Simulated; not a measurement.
**Hydrogen selenide (H₂Se): from a rough start to a minimum**

Aim: relax hydrogen selenide (H₂Se) from a cheap starting geometry, check the end point by its vibrations and derive ideal-gas thermochemistry, and look at its orbitals and charge.

The runs use an electronic-structure code, Gaussian basis; RKS PBE0-D4/def2-TZVP.

Levels to be run: relaxation at PBE0-D4/def2-TZVP; harmonic vibrations at the same level; a single point in def2-TZVPP for the fields.

## Step 1: The system as given

SMILES `[SeH2]`, 3 atoms, charge 0, spin multiplicity 1.

Atoms are counted from 1 here; the program's logs count them from 0.

Bond lengths: Se1–H2 1.438 Å, Se1–H3 1.438 Å. Angles: H2–Se1–H3 91.2°.

The start is a GFN2-xTB geometry.

## Step 2: Optimising with PBE0-D4/def2-TZVP

in.yaml reads:

```yaml
crystal:
  periodic: [false, false, false]
  atoms:
    - {symbol: Se, position_ang: [0.549910, -0.269430, 0.274820]}
    - {symbol: H, position_ang: [0.044450, 1.070610, 0.141020]}
    - {symbol: H, position_ang: [-0.594360, -0.801190, -0.415830]}
basis:
  gaussian: {orbitals: def2-TZVP}
hamiltonian: {xc: pbe0, dispersion: d4}
relax: {f_tol: 0.005, max_steps: 150}
```

The run is started by

```sh
> dft run in.yaml --threads 2 --pin off --events-out ev --progress --plain --max-ram 32768MiB --backend cpu
```

Further steps of the session: Force constants and modes; Fields at the relaxed geometry.

**Question.** What will the summary of the whole plan be? Wanted: point group; shift from the start; total energy; dispersion term; dipole moment; lowest, highest wavenumber; zero-point energy; HOMO, LUMO.

As calculated:

| quantity | value |
| --- | --- |
| point group | C2v |
| steps | 4 |
| shift from the start (rms) | 0.019 Å |
| total energy | -65374.3345 eV |
| dispersion term | -15 meV |
| dipole moment | 0.79 D |
| lowest, highest wavenumber | 1062, 2468 cm⁻¹ |
| zero-point energy | 35.8 kJ/mol |
| entropy at 298.15 K | 219.1 J/(mol K) |
| HOMO, LUMO | -7.11, 0.10 eV |

In words: The relaxed geometry lies 0.019 Å (rms) from the start; the bond that changed most is Se1–H2, from 1.438 to 1.467 Å. No mode is imaginary: a true minimum at this level. The stiffest mode, 2468 cm⁻¹, is an Se–H stretch. Harmonic hybrid wavenumbers usually lie a few per cent above measured fundamentals. The largest Mulliken charge, -0.29 e, sits on Se1. The HOMO lies mostly on Se1 78 %; H2, H3 about 11 % each and the LUMO on Se1 50 %; H2, H3 about 25 % each.

**Sources of the measured values.**

All values here are for gaseous H₂Se and are taken from reference works.

Infrared spectroscopy gives the three fundamentals of the ground state, X ¹A₁: the symmetric stretch ν₁ at 2344.5 cm⁻¹, the bend ν₂ at 1034.2 cm⁻¹ and the antisymmetric stretch ν₃ at 2357.8 cm⁻¹ [1]. The two stretches are thus only 13.3 cm⁻¹ apart. These are observed transitions, not harmonic wavenumbers. Anharmonicity places the stretches roughly 90 cm⁻¹, and the bend roughly 20 cm⁻¹, below the harmonic values that a static calculation yields.

Infrared and microwave spectroscopy together give the ground-state rotational constants A₀ = 8.1703 cm⁻¹, B₀ = 7.7272 cm⁻¹ and C₀ = 3.9013 cm⁻¹ [1]. They are averaged over the zero-point vibration, which makes C₀ slightly smaller than the constant of the equilibrium geometry. The same techniques give a ground-state H–Se–H angle of 91° [1].

Other compiled structural data agree closely with this angle, at 91.0° [3] and 90.6° [5]. The Se–H bond length is listed as 1.46 Å [3] and as 1.47 Å [4]; the longer figure is an old one, and the usual length is 1.46 Å. The compiled angles and lengths describe the geometry well enough for a general check, but they are not a fine test of a calculated structure.

Ultraviolet absorption shows a diffuse A–X band with its maximum at 1970 Å [1], or about 6.3 eV. This is the position of greatest absorption, not the origin of the electronic transition. Rydberg series in the ultraviolet converge to a first ionisation potential of 9.881 eV [1]. Another compiled value for the first ionisation energy is 9.892 ± 0.005 eV [2], higher by 0.011 eV, or about twice the quoted uncertainty.

For the electric dipole moment, a compiled value of 0.4 D [3] is old and coarse. It is well below the usual value of about 0.63 D and is a poor reference for a calculated moment.

Sources

[1] a printed reference work, on molecular constants of electronic states of triatomic hydrides
[2] a printed reference work, on ionisation energies of gas-phase atoms and small molecules
[3] a printed reference work, on dipole moments and bond data of small molecules
[4] a printed reference work, on XH stretching frequencies of simple hydrides
[5] a printed reference work, on bond lengths and angles of gas-phase molecules

From a printed reference work, data compilation, for the gas of H2Se: vibrational band 1034.2 cm⁻¹; vibrational band 2344.5 cm⁻¹.

NIST CCCBDB Release 22 (SRD 101), experimental dipoles reports, for the gas of H2Se: dipole moment 0.627 D.

Wall time of the runs with 3 atoms in the input: PBE0-D4/def2-TZVPP single point, 0.56 s; PBE0-D4/def2-TZVP relaxation, 3.7 s; PBE0-D4/def2-TZVP vibrational analysis, 4.5 s. They ran on 2 threads of AMD EPYC 7R13. Each time covers all that its run computed. The hosts were shared, so the times are rough. The program was a development build.
